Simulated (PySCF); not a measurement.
# CH2N2 (cyanamide) at 6 levels

Wanted: a comparison of 6 runs (HF/STO-3G, HF/def2-SVPD, PBE0/3-21G, B3LYP/6-31G*, PBE0/def2-SVP, CCSD/def2-SVP) of CH2N2 (cyanamide). 

Program for the calculation: PySCF 2.14.0.

**Experimental background.**

The gas-phase rotational constants are averages over the 0⁺ and 0⁻ substates of the NH₂ inversion, in Watson's S reduction, with uncertainties of one standard deviation. For the main isotopolog, a refit of earlier rotational and far-infrared lines gives A = 308298.054 ± 0.066, B = 10121.20526 ± 0.00019 and C = 9866.29177 ± 0.00019 MHz, quoted in [1]. Millimetre and submillimetre spectra at room temperature, on samples of natural isotopic composition, give B = 9845.1117 and C = 9604.1886 MHz for H₂¹⁵NCN, and B = 9794.5453 and C = 9555.5977 MHz for H₂NC¹⁵N, all to better than 0.001 MHz [1]. For H₂N¹³CN, where the fit includes earlier lines, B = 10117.0787 ± 0.0009 and C = 9862.3493 ± 0.0011 MHz [1]. Substitution at carbon thus lowers B by only about 4 MHz, against 276 MHz at the amino nitrogen and 327 MHz at the nitrile nitrogen, as expected for a carbon atom close to the centre of mass. A is much less tightly fixed in the ¹⁵N species, at 307820 ± 24 MHz for H₂¹⁵NCN and 308329 ± 24 MHz for H₂NC¹⁵N [1]; the latter agrees with the main isotopolog within about 1.3 standard deviations.

The 0⁺ to 0⁻ tunneling splitting of the main isotopolog is 1486004.28 ± 0.18 MHz, or roughly 50 cm⁻¹, from the same refit [1]. Fits of the rotational spectra give 1460174 ± 120 MHz for H₂¹⁵NCN, 1486116 ± 120 MHz for H₂NC¹⁵N and 1486522 ± 66 MHz for H₂N¹³CN [1]. Among these three heavy-atom substitutions, only that at the amino nitrogen, which takes part directly in the inversion, changes the splitting by more than one per cent. A compiled inversion barrier of 2.03 kcal/mol, from microwave spectroscopy [5], is an old, model-dependent value; later work puts the barrier lower, near 1.4 kcal/mol.

The dipole component along a is 4.25 ± 0.02 D in the 0⁺ state, and that in 0⁻ is equal to it within the uncertainty; a c-type transition moment of 0.91 ± 0.02 D connects the two states (earlier measurements quoted in [1]). A compiled total dipole moment is 4.27 D, with a lower accuracy grade [4].

Compiled values put the first ionisation energy at 10.4 eV [2] and the proton affinity at 805.6 kJ/mol [3]. The zero-point energy of the added bond makes the proton affinity smaller than the bare electronic energy difference, by roughly 30 kJ/mol.

Sources

[1] "Laboratory spectroscopic study of the $^{15}$N isotopomers of cyanamide, H$_2$NCN, and a search for them toward IRAS 16293$-$2422 B" (2019, arXiv:1901.00421)
[2] a printed reference work, on gas-phase proton affinities and ionisation energies
[3] a printed reference work, on gas-phase proton affinities of small molecules
[4] a printed reference work, on gas-phase electric dipole moments of small molecules
[5] a printed reference work, on pyramidal nitrogen inversion barriers and tunneling splittings

This is context; the session makes no direct comparison.

## (1) Starting point

CH2N2 has 5 atoms, charge 0, and is taken as a singlet. As SMILES, `N#CN`. The shape is that of a PBE0-D4/def2-TZVP optimisation.

Bond lengths: N1–C2 1.154 Å, C2–N3 1.335 Å, N3–H4 1.009 Å, N3–H5 1.009 Å. Angles: N1–C2–N3 177.4°, C2–N3–H4 115.2°, C2–N3–H5 115.2°, H4–N3–H5 113.6°.

## (2) Energy and gradient at HF/STO-3G (run 1)

Input file job.py:

```python
from pyscf import gto

molecule = gto.Mole()
molecule.atom = [
    ('N', (0.447810, -1.270520, 1.345510)),
    ('C', (0.216740, -0.523780, 0.496350)),
    ('N', (-0.007960, 0.313840, -0.518670)),
    ('H', (-0.900000, 0.205110, -0.976640)),
    ('H', (0.243420, 1.275350, -0.346570)),
]
molecule.verbose = 3
molecule.max_memory = 1860
molecule.spin = 0
molecule.basis = 'sto-3g'
molecule.build()

mf = molecule.RHF()
mf.conv_tol = 1e-10
mf.kernel()
if not mf.converged:
    mf = mf.newton().run(mf.mo_coeff, mf.mo_occ)

etot = mf.e_tot
print('E(%s) = %.9f' % ('HF', etot))
grad = mf.nuc_grad_method().kernel()
mf.analyze()
```

Launch:

```
$ OMP_NUM_THREADS=1 python job.py
```

Output:

```text
converged SCF energy = -145.993821082888
E(HF) = -145.993821083
--------------- RHF gradients ---------------
         x                y                z
0 N    -0.0028499324     0.0092850278    -0.0105972975
1 C    -0.0064006508     0.0251887959    -0.0311751264
2 N    -0.0033292590    -0.0177894978     0.0362372776
3 H     0.0149037668    -0.0002833937     0.0075138478
4 H    -0.0023239245    -0.0164009322    -0.0019787015
----------------------------------------------
**** MO energy ****
MO #1   energy= -15.4096507394015  occ= 2
MO #2   energy= -15.3362044942269  occ= 2
MO #3   energy= -11.0978749318851  occ= 2
MO #4   energy= -1.2181743736858   occ= 2
MO #5   energy= -1.13166200715979  occ= 2
MO #6   energy= -0.72161604427016  occ= 2
MO #7   energy= -0.682794154534054 occ= 2
MO #8   energy= -0.51945794486288  occ= 2
MO #9   energy= -0.466825967028584 occ= 2
MO #10  energy= -0.407498929297673 occ= 2
MO #11  energy= -0.336439686143769 occ= 2
MO #12  energy= 0.359848980950097  occ= 0
MO #13  energy= 0.394879157829712  occ= 0
MO #14  energy= 0.537018162315324  occ= 0
MO #15  energy= 0.677512010885166  occ= 0
MO #16  energy= 0.71734566232133   occ= 0
MO #17  energy= 1.39477534307609   occ= 0
 ** Mulliken atomic charges  **
charge of    0N =     -0.17257
charge of    1C =      0.08532
charge of    2N =     -0.23236
charge of    3H =      0.15980
charge of    4H =      0.15980
Dipole moment(X, Y, Z, Debye): -1.52664,  2.71202, -1.83629
```

It took 0.74 s on 1 thread of Arm Neoverse V2, shared host; peak memory 0.12 GiB.

## (3) Energy and gradient at HF/def2-SVPD (run 2)

Input file geometry.xyz:

```xyz
5

N      0.447810    -1.270520     1.345510
C      0.216740    -0.523780     0.496350
N     -0.007960     0.313840    -0.518670
H     -0.900000     0.205110    -0.976640
H      0.243420     1.275350    -0.346570
```

Input file run.py:

```python
# N#CN
import pyscf.grad
from pyscf import gto

mol = gto.M(
    atom='geometry.xyz',
    verbose=3,
    basis='def2-svpd',
    max_memory=1860,
    spin=0,
)

hf = mol.RHF()
hf.conv_tol = 1e-10
hf.kernel()
if not hf.converged:
    hf = hf.newton().run(hf.mo_coeff, hf.mo_occ)

etot = hf.e_tot
print('Final energy', etot)
grad = hf.Gradients().kernel()
hf.analyze()
```

Launch:

```
$ OMP_NUM_THREADS=1 python run.py
```

Output:

```text
converged SCF energy = -147.806148372952
Final energy -147.80614837295218
--------------- RHF gradients ---------------
         x                y                z
0 N     0.0106907766    -0.0328326437     0.0363750100
1 C    -0.0121715741     0.0356983069    -0.0385575699
2 N     0.0072733278    -0.0099619783     0.0037059081
3 H    -0.0074980988    -0.0007619621    -0.0032976641
4 H     0.0017055685     0.0078582772     0.0017743159
----------------------------------------------
**** MO energy ****
MO #1   energy= -15.6362446306384  occ= 2
MO #2   energy= -15.565418105262   occ= 2
MO #3   energy= -11.3137590088645  occ= 2
MO #4   energy= -1.27496415020011  occ= 2
MO #5   energy= -1.18255442046006  occ= 2
MO #6   energy= -0.801932555119768 occ= 2
MO #7   energy= -0.750964730735017 occ= 2
MO #8   energy= -0.581034465677345 occ= 2
MO #9   energy= -0.552928509192935 occ= 2
MO #10  energy= -0.469604978562426 occ= 2
MO #11  energy= -0.419074328622967 occ= 2
MO #12  energy= 0.080456231726167  occ= 0
MO #13  energy= 0.156046575688737  occ= 0
MO #14  energy= 0.160714658202857  occ= 0
MO #15  energy= 0.212145378598918  occ= 0
MO #16  energy= 0.226536593721787  occ= 0
MO #17  energy= 0.233256544453845  occ= 0
MO #18  energy= 0.261318786360055  occ= 0
MO #19  energy= 0.268489695810278  occ= 0
MO #20  energy= 0.286749587567748  occ= 0
MO #21  energy= 0.316131545788255  occ= 0
MO #22  energy= 0.339298849157217  occ= 0
MO #23  energy= 0.367169205431027  occ= 0
MO #24  energy= 0.414914002568936  occ= 0
MO #25  energy= 0.416528212583081  occ= 0
MO #26  energy= 0.426892162760326  occ= 0
MO #27  energy= 0.437317339088544  occ= 0
MO #28  energy= 0.483884533069496  occ= 0
MO #29  energy= 0.485359773028128  occ= 0
MO #30  energy= 0.535169411765572  occ= 0
MO #31  energy= 0.60089818684946   occ= 0
MO #32  energy= 0.601886137241632  occ= 0
MO #33  energy= 0.640864574490505  occ= 0
MO #34  energy= 0.660849796003367  occ= 0
MO #35  energy= 0.699397836041146  occ= 0
MO #36  energy= 0.707475282906135  occ= 0
MO #37  energy= 0.723738762031657  occ= 0
MO #38  energy= 0.733390103563359  occ= 0
MO #39  energy= 0.804390041187338  occ= 0
MO #40  energy= 0.839467568707071  occ= 0
MO #41  energy= 0.848052885394832  occ= 0
MO #42  energy= 0.985469628269773  occ= 0
MO #43  energy= 0.988760867410552  occ= 0
MO #44  energy= 1.13113378933499   occ= 0
MO #45  energy= 1.20442599503379   occ= 0
MO #46  energy= 1.25028671686919   occ= 0
MO #47  energy= 1.33376292660836   occ= 0
MO #48  energy= 1.38763920022101   occ= 0
MO #49  energy= 1.42093885664906   occ= 0
MO #50  energy= 1.50938975044792   occ= 0
MO #51  energy= 1.50963056236679   occ= 0
MO #52  energy= 1.58065643084805   occ= 0
MO #53  energy= 1.62202529925215   occ= 0
MO #54  energy= 1.77458000511283   occ= 0
MO #55  energy= 1.80566736693236   occ= 0
MO #56  energy= 1.92032137304423   occ= 0
MO #57  energy= 1.95489414784292   occ= 0
MO #58  energy= 2.0492251501708    occ= 0
MO #59  energy= 2.09463354785242   occ= 0
MO #60  energy= 2.09480741026577   occ= 0
MO #61  energy= 2.17451760338808   occ= 0
MO #62  energy= 2.24983879017529   occ= 0
MO #63  energy= 2.34356719404496   occ= 0
MO #64  energy= 2.50636891447204   occ= 0
MO #65  energy= 2.58677298197699   occ= 0
MO #66  energy= 2.78980669640551   occ= 0
MO #67  energy= 2.79113475584225   occ= 0
MO #68  energy= 2.93221669661034   occ= 0
MO #69  energy= 2.95074486464169   occ= 0
MO #70  energy= 2.98412088514196   occ= 0
MO #71  energy= 3.39102309022884   occ= 0
MO #72  energy= 3.49575698625748   occ= 0
MO #73  energy= 3.60139756785204   occ= 0
MO #74  energy= 3.702330095448     occ= 0
MO #75  energy= 3.84123906257316   occ= 0
MO #76  energy= 4.1840177267073    occ= 0
 ** Mulliken atomic charges  **
charge of    0N =     -0.30934
charge of    1C =      0.22686
charge of    2N =     -0.42301
charge of    3H =      0.25274
charge of    4H =      0.25274
Dipole moment(X, Y, Z, Debye): -1.66884,  3.44843, -2.82914
```

It took 2.1 s on 1 thread of Arm Neoverse V2, shared host; peak memory 0.15 GiB.

Runs 3 to 5 aren't shown in full; the table further down has their settings and results.

## (4) The energy at CCSD/def2-SVP (run 6)

Input file input.py:

```python
from pyscf import gto, cc

mol = gto.M(
    atom=[
    ('N', (0.447810, -1.270520, 1.345510)),
    ('C', (0.216740, -0.523780, 0.496350)),
    ('N', (-0.007960, 0.313840, -0.518670)),
    ('H', (-0.900000, 0.205110, -0.976640)),
    ('H', (0.243420, 1.275350, -0.346570)),
],
    basis='def2-svp',
    verbose=4,
    max_memory=1860,
)

myscf = mol.RHF()
myscf.conv_tol = 1e-10
myscf.kernel()
if not myscf.converged:
    myscf = myscf.newton().run(myscf.mo_coeff, myscf.mo_occ)

mycc = cc.CCSD(myscf, frozen=3)
mycc.kernel()
e_tot = mycc.e_tot
print(f'total energy: {e_tot:.8f} hartree')
myscf.analyze()
```

Launch:

```
$ OMP_NUM_THREADS=1 python input.py
```

Output:

```text
PySCF version 2.14.0

[INPUT] num. atoms = 5
[INPUT] num. electrons = 22
[INPUT] charge = 0
[INPUT] spin (= nelec alpha-beta = 2S) = 0
[INPUT] symmetry False subgroup None
[INPUT] Mole.unit = angstrom
[INPUT] Symbol           X                Y                Z      unit          X                Y                Z       unit  Magmom
[INPUT]  1 N      0.447810000000  -1.270520000000   1.345510000000 AA    0.846238255841  -2.400934835782   2.542645397864 Bohr   0.0
[INPUT]  2 C      0.216740000000  -0.523780000000   0.496350000000 AA    0.409579240238  -0.989800749525   0.937965561928 Bohr   0.0
[INPUT]  3 N     -0.007960000000   0.313840000000  -0.518670000000 AA   -0.015042219952   0.593071646933  -0.980144249028 Bohr   0.0
[INPUT]  4 H     -0.900000000000   0.205110000000  -0.976640000000 AA   -1.700753512109   0.387601725410  -1.845582122295 Bohr   0.0
[INPUT]  5 H      0.243420000000   1.275350000000  -0.346570000000 AA    0.459997133242   2.410062212964  -0.654922382991 Bohr   0.0

[... 63 lines left out ...]
Init t2, MP2 energy = -148.244280602556  E_corr(MP2) -0.446571753506429
[... 20 lines left out ...]
Two-electron Energy =                  110.412747178165915
[... 7 lines left out ...]
MO #4   energy= -1.26940916046712  occ= 2
[... 5 lines left out ...]
MO #10  energy= -0.465253255541274 occ= 2
[... 5 lines left out ...]
MO #16  energy= 0.332042512528583  occ= 0
[... 5 lines left out ...]
MO #22  energy= 0.83940056051903   occ= 0
[... 5 lines left out ...]
MO #28  energy= 1.14908284547775   occ= 0
[... 5 lines left out ...]
MO #34  energy= 1.84053990366688   occ= 0
[... 5 lines left out ...]
MO #40  energy= 2.44088130758451   occ= 0
[... 5 lines left out ...]
MO #46  energy= 2.913637718578     occ= 0
[... 5 lines left out ...]
MO #52  energy= 3.99964133052529   occ= 0
[... 21 lines left out ...]
pop of  1 C 2pz           0.95988
pop of  1 C 3px           0.00173
pop of  1 C 3py           0.00790
pop of  1 C 3pz           0.01049
pop of  1 C 3dxy          0.00236
pop of  1 C 3dyz          0.00270
pop of  1 C 3dz^2         0.00463
pop of  1 C 3dxz          0.00264
pop of  1 C 3dx2-y2       0.00162
pop of  2 N 1s            1.99996
pop of  2 N 2s            1.22422
pop of  2 N 3s            0.00453
pop of  2 N 2px           1.46701
pop of  2 N 2py           1.24216
pop of  2 N 2pz           1.44581
pop of  2 N 3px           0.00763
pop of  2 N 3py           0.00464
pop of  2 N 3pz           0.00870
pop of  2 N 3dxy          0.00034
pop of  2 N 3dyz          0.00235
pop of  2 N 3dz^2         0.00155
pop of  2 N 3dxz          0.00133
pop of  2 N 3dx2-y2       0.00263
pop of  3 H 1s            0.73448
pop of  3 H 2s            0.01393
pop of  3 H 2px           0.00189
pop of  3 H 2py           0.00017
pop of  3 H 2pz           0.00154
pop of  4 H 1s            0.73448
pop of  4 H 2s            0.01393
pop of  4 H 2px           0.00089
pop of  4 H 2py           0.00203
pop of  4 H 2pz           0.00067
 ** Mulliken atomic charges  **
charge of    0N =     -0.30143
charge of    1C =      0.21832
charge of    2N =     -0.41287
charge of    3H =      0.24799
charge of    4H =      0.24799
Dipole moment(X, Y, Z, Debye): -1.72701,  3.44512, -2.71791
```

Wall time 2 s (1 thread of Arm Neoverse V2, shared host); peak memory 0.16 GiB.

## (5) Overview of the runs

| run | level | integration grid | task | energy (Eh) | dipole moment (D) of the reference | HOMO energy (eV) | LUMO energy (eV) | wall time |
| --- | --- | --- | --- | --- | --- | --- | --- | --- |
| 1 | HF/STO-3G | – | gradient | -145.993821 | 3.61 | -9.15 | 9.79 | 0.74 s |
| 2 | HF/def2-SVPD | – | gradient | -147.806148 | 4.76 | -11.40 | 2.19 | 2.1 s |
| 3 | PBE0/3-21G | 5 | gradient | -147.783995 | 4.46 | -7.43 | 1.62 | 3.9 s |
| 4 | B3LYP/6-31G* (spherical functions) | 5 | gradient | -148.775827 | 4.53 | -7.38 | 1.06 | 6.6 s |
| 5 | PBE0/def2-SVP | 5 | gradient | -148.500706 | 4.57 | -7.81 | 0.92 | 6.6 s |
| 6 | CCSD/def2-SVP | – | energy | -148.258349 | 4.72 | -11.26 | 3.87 | 2 s |

## (6) Results

| quantity | value |
| --- | --- |
| run 6: total energy | -148.25835 Eh |
| run 6: dipole moment (Hartree–Fock density) | 4.72 D |
| run 6: HOMO energy (Hartree–Fock orbitals) | -11.26 eV |
| run 6: LUMO energy (Hartree–Fock orbitals) | 3.87 eV |
| run 6: HOMO–LUMO gap (Hartree–Fock orbitals) | 15.13 eV |
| run 6: correlation energy (3 core orbitals frozen) | -460.6 mEh |
| run 6: T1 diagnostic | 0.013 |

Over runs 1, 2, 3, 4, 5 the dipole moment (its size) runs from 3.61 D (HF/STO-3G) to 4.76 D (HF/def2-SVPD). Over runs 1, 2, 3, 4, 5 the HOMO–LUMO gap runs from 8.44 eV (B3LYP/6-31G*) to 18.95 eV (HF/STO-3G). The two ends differ in method and basis. Totals of different functionals can't be ranked against each other. In run 1 the basis is minimal, so the values are rough. All runs together took 22 s, the longest 6.6 s.
